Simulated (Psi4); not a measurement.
# BF3 (boron trifluoride): OMP2/aug-cc-pVDZ (density fitting for correlation)

Aim: the vertical ionisation energy of BF3 (boron trifluoride) at OMP2/aug-cc-pVDZ (density fitting for correlation), from 2 runs. 

Program for the calculation: Psi4 1.11.

2 further runs of the same task are left out: 1 that didn't finish, 1 set aside as unsound or not needed.

**What is known from experiment.**

Boron trifluoride is a planar molecule of $D_{3h}$ symmetry. A compiled B–F distance, obtained from electron diffraction and infrared data, is $1.313$ Å [8].

Compiled vibrational fundamentals for the isotopologue $^{10}$BF$_3$ are $888\ \mathrm{cm^{-1}}$ for $\nu_1$ ($A_1'$), $718\ \mathrm{cm^{-1}}$ for $\nu_2$ ($A_2''$), $1505\ \mathrm{cm^{-1}}$ for $\nu_3$ ($E'$) and $482\ \mathrm{cm^{-1}}$ for $\nu_4$ ($E'$) [6]. In absolute terms the boron mass matters most for $\nu_3$, which lies some $50\ \mathrm{cm^{-1}}$ lower in the more abundant $^{11}$BF$_3$, whereas $\nu_1$ leaves the boron atom at rest and is almost unaffected. Compared with a static calculation, vibrational averaging lengthens the bond by a few thousandths of an ångström, and anharmonicity places the fundamentals about 1–2 % below the harmonic wavenumbers.

The compiled enthalpy of formation of the gas from the elements is $-271.082\ \mathrm{kcal\,mol^{-1}}$ at 0 K [1] and $-1135.95 \pm 0.8\ \mathrm{kJ\,mol^{-1}}$ at 298.15 K [2]. The standard molar entropy of the gas at 298.15 K is given as $254.12\ \mathrm{J\,mol^{-1}\,K^{-1}}$ [5].

Compiled ionisation energies from ultraviolet photoelectron spectroscopy cover four bands. The first, assigned to $1a_2'$, has an adiabatic energy of $15.57 \pm 0.02$ eV and a vertical energy of $15.95 \pm 0.02$ eV [4]. In the same order, the values are $16.30 \pm 0.01$ and $16.67 \pm 0.01$ eV for $1e''$, $16.92 \pm 0.01$ and $17.14 \pm 0.01$ eV for $3e'$, and $18.98 \pm 0.01$ and $19.13 \pm 0.02$ eV for $1a_2''$ [4]. The assignment of the first three bands is disputed: another study gives them to $3e'$, $1a_2'$ and $1e''$, in that order [4]. The gap between adiabatic and vertical energies narrows from $0.38$ eV in the first band to $0.15$ eV in the last.

Vacuum-ultraviolet absorption was measured with synchrotron radiation on gas enriched in $^{10}$B, at pressures up to 101 kPa; the uncertainty of $\pm 0.25$ nm on each peak reflects the spectrometer resolution [3]. The absorption in this range is very weak. Peaks occur at $137.88$, $139.41$ and $140.76$ nm in one band, and at $154.56$, $157.37$ and $159.95$ nm in a second [3]. A third band has peaks at $193.97$, $195.59$, $197.04$, $198.62$, $200.16$, $201.70$ and $203.37$ nm, tentatively read as a vibrational series of a transition that changes the molecular symmetry [3]. Neighbouring peaks in this band are about $0.05$ eV apart; if the reading is right, they mark vibronic levels, and no single one gives the vertical excitation energy. At shorter wavelengths, earlier work quoted in the same paper found its longest-wavelength distinctive feature at 95 nm, with a peak cross section of 45 Mb [3].

The compiled average dipole polarizability of the ground state is $3.31 \times 10^{-24}\ \mathrm{cm^3}$ [7]. This is well above the usual electronic polarizability, about $2.4 \times 10^{-24}\ \mathrm{cm^3}$, and is unsuited to comparison with a purely electronic result.

Compiled nuclear magnetic resonance data give a $^{19}$F shift of $-131$ ppm relative to CFCl$_3$, a $^{11}$B shift of $10$ ppm relative to Et$_2$O·BF$_3$, and a one-bond $^{11}$B–$^{19}$F coupling of $15$ Hz [9].

Sources

[1] a printed reference work, on thermochemical data of barium, beryllium, bismuth, boron compounds
[2] a printed reference work, on standard thermochemical values of elements and compounds
[3] "High-resolution, vacuum-ultraviolet absorption spectrum of boron trifluoride" (2014, arXiv:1410.4737)
[4] a printed reference work, on ultraviolet photoelectron ionization energies of small molecules
[5] a printed reference work, on thermodynamic functions of common elements and compounds
[6] a printed reference work, on vibrational frequencies of planar XY3 molecules and ions
[7] a printed reference work, on average electric dipole polarizabilities of molecules
[8] a printed reference work, on gas-phase structures of small inorganic molecules
[9] a printed reference work, on NMR chemical shifts and coupling constants of heteronuclei

The runs below aren't set against these values.

## (1) Starting point

BF3 has 4 atoms, charge 0, and is taken as a singlet. SMILES: `FB(F)F`. The coordinates come from a PBE0-D4/def2-TZVP relaxation.

Bond lengths: F1–B2 1.311 Å, B2–F3 1.311 Å, B2–F4 1.311 Å. Angles: F1–B2–F3 120.0°, F1–B2–F4 120.0°, F3–B2–F4 120.0°.

## (2) A single-point energy at OMP2/aug-cc-pVDZ (density fitting for correlation)

File bf3.xyz:

```xyz
4
BF3
F      0.543870     0.210740     1.174280
B      0.000020     0.000000     0.000010
F     -0.265170    -1.223510    -0.389620
F     -0.278730     1.012770    -0.784660
```

File run_ase.py:

```python
import numpy as np
from ase.calculators.psi4 import Psi4
from ase.io import read

atoms = read('bf3.xyz')
calc = Psi4(atoms=atoms, method='omp2', basis='aug-cc-pVDZ', memory='2200MB', num_threads=1, charge=0, multiplicity=1, label='calc')
calc.psi4.set_options({'puream': True, 'e_convergence': 1e-09, 'd_convergence': 1e-08, 'scf_type': 'pk', 'num_frozen_docc': 4})
atoms.calc = calc

print(f'energy: {atoms.get_potential_energy():.6f} eV')
```

Command:

```sh
$ python run_ase.py
```

calc.dat:

```text
[...]
  Running in c1 symmetry.
[...]
  Nuclear repulsion =  111.109146270774374
[...]
  Multiplicity = 1
[...]
  Nalpha       = 16
  Nbeta        = 16
[...]
    Number of basis functions: 92
[...]
   @RHF iter   1:  -323.14711975131092   -9.39534e-01   5.20724e-03 DIIS/ADIIS
[...]
   @RHF iter   9:  -323.22271873306829   -1.02318e-11   6.80427e-09 DIIS
[...]
    Orbital Energies [Eh]
    ---------------------
    Doubly Occupied:
       1A    -26.353707     2A    -26.353701     3A    -26.353689
       4A     -7.805803     5A     -1.695995     6A     -1.652655
       7A     -1.652646     8A     -0.865016     9A     -0.818583
      10A     -0.818577    11A     -0.765886    12A     -0.702433
      13A     -0.702429    14A     -0.688557    15A     -0.688550
      16A     -0.664861
[...]
  @RHF Final Energy:  -323.22271873306829
   => Energetics <=
    Nuclear Repulsion Energy =            111.1091462707743744
    One-Electron Energy =                -671.4975534810918134
    Two-Electron Energy =                 237.1656884772490912
    Total Energy =                       -323.2227187330682909
[...]
 Multipole Moments:
 ------------------------------------------------------------------------------------
     Multipole            Electronic (a.u.)      Nuclear  (a.u.)        Total (a.u.)
 ------------------------------------------------------------------------------------
 L = 1.  Multiply by 2.5417464519 to convert [e a0] to [Debye]
 Dipole X            :          0.0000820           -0.0000102            0.0000717
 Dipole Y            :          0.0000025            0.0000000            0.0000025
 Dipole Z            :          0.0000392           -0.0000034            0.0000358
 Magnitude           :                                                    0.0000802
[...]
	Warning: cc_lambda option is changed to TRUE
	For this residual convergence, default PCG convergence is:     1.00e-07
[...]
	DF-MP2 Total Energy (a.u.)         :  -323.90467801650504
[...]
	DF-MP2 Total Energy (a.u.)         :  -323.91335137018064
[...]
	DF-OMP2 Total Energy (a.u.)        :  -323.91335137015568
[...]
```

Standard output:

```text
energy: -8814.131243 eV
```

Run time: 37 s. Hardware: 1 thread of Intel Xeon at 2.50GHz (Skylake/Cascade Lake), shared host; peak memory 0.36 GiB.

## (3) The doublet cation

File input.inp:

```
memory 2200 mb

molecule {
  1 2
  F
  B 1 r2
  F 2 r3 1 a3
  F 2 r4 1 a4 3 d4

  r2 = 1.311142
  r3 = 1.31115
  a3 = 120.00173
  r4 = 1.311149
  a4 = 120.00116
  d4 = 179.99649
  symmetry c1
}

set basis aug-cc-pVDZ
set reference uhf
set puream true
set e_convergence 1e-09
set d_convergence 1e-08
set scf_type pk
set num_frozen_docc 4
set maxiter 100

energy('omp2')
print_variables()
```

Command:

```sh
$ psi4 -i input.inp -o input.out -n 1
```

input.out:

```text
[...]
  Running in c1 symmetry.
[...]
  Nuclear repulsion =  111.109151371812246
[...]
  Multiplicity = 2
[...]
  Nalpha       = 16
  Nbeta        = 15
[...]
    Number of basis functions: 92
[...]
   @UHF iter   1:  -322.55517350625547   -3.47587e-01   3.55919e-03 DIIS/ADIIS
[...]
   @UHF iter  14:  -322.61479452389267   -1.42109e-12   4.10097e-09 DIIS
[...]
   @S^2 Observed:                7.920836081E-01
[...]
    Orbital Energies [Eh]
    ---------------------
    Alpha Occupied:
       1A    -26.762412     2A    -26.762388     3A    -26.762380
       4A     -8.157313     5A     -2.084269     6A     -2.045145
       7A     -2.045124     8A     -1.227850     9A     -1.199991
      10A     -1.199990    11A     -1.129013    12A     -1.103626
      13A     -1.103622    14A     -1.091207    15A     -1.064204
      16A     -1.064186
    Alpha Virtual:
      17A     -0.137582    18A     -0.127366    19A     -0.081484
      20A     -0.081484    21A     -0.070210    22A     -0.007552
      23A      0.033845    24A      0.033845    25A      0.074612
[...]
  @UHF Final Energy:  -322.61479452389267
   => Energetics <=
    Nuclear Repulsion Energy =            111.1091513718122457
    One-Electron Energy =                -659.8963054126079442
    Two-Electron Energy =                 226.1723595169030716
    Total Energy =                       -322.6147945238926695
  UHF NO Occupations:
  HONO-2 :   14  A 1.9901742
  HONO-1 :   15  A 1.9901719
[...]
 Multipole Moments:
 ------------------------------------------------------------------------------------
     Multipole            Electronic (a.u.)      Nuclear  (a.u.)        Total (a.u.)
 ------------------------------------------------------------------------------------
 L = 1.  Multiply by 2.5417464519 to convert [e a0] to [Debye]
 Dipole X            :         -0.0000590            0.0000079           -0.0000511
 Dipole Y            :         -0.0000133            0.0000006           -0.0000127
 Dipole Z            :         -0.0001512            0.0000074           -0.0001439
 Magnitude           :                                                    0.0001532
[...]
	Warning: cc_lambda option is changed to TRUE
	For this residual convergence, default PCG convergence is:     1.00e-07
[...]
	DF-SCS-MP2 Total Energy (a.u.)     :  -323.28377064279238
	DF-SOS-MP2 Total Energy (a.u.)     :  -323.26596248829122
[...]
	DF-SCS-OMP2 Total Energy (a.u.)    :  -323.30142040343372
	DF-SOS-OMP2 Total Energy (a.u.)    :  -323.22891961761127
	DF-SCS(N)-OMP2 Total Energy (a.u.) :  -322.97413768998535
[...]
	DF-OMP2 Total Energy (a.u.)        :  -323.34015762891948
[...]
```

Run time: 2.4 min. Hardware: 1 thread of Intel Xeon at 2.50GHz (Skylake/Cascade Lake), shared host; peak memory 0.35 GiB.

## (4) What came out

At OMP2/aug-cc-pVDZ (density fitting for correlation), 4 core orbitals frozen:

| quantity | value |
| --- | --- |
| singlet BF3: total energy | -323.91335 Eh |
| singlet BF3: HOMO energy (Hartree–Fock orbitals) | -18.09 eV |
| singlet BF3: LUMO energy (Hartree–Fock orbitals) | 1.33 eV |
| singlet BF3: HOMO–LUMO gap (Hartree–Fock orbitals) | 19.42 eV |
| singlet BF3: correlation energy (4 core orbitals frozen) | -690.6 mEh |
| doublet cation: total energy | -323.34016 Eh |
| doublet cation: HOMO energy (Hartree–Fock orbitals) (highest over α and β) | -23.72 eV |
| doublet cation: LUMO energy (Hartree–Fock orbitals) (lowest over α and β) | -15.07 eV |
| doublet cation: correlation energy (4 core orbitals frozen) | -725.4 mEh |
| doublet cation: ⟨S²⟩ of the reference determinant | 0.792 |
| vertical ionisation energy (to the doublet cation) | 15.597 eV |

**Reading.** Removing an electron at fixed nuclei costs 15.60 eV (1505 kJ/mol).
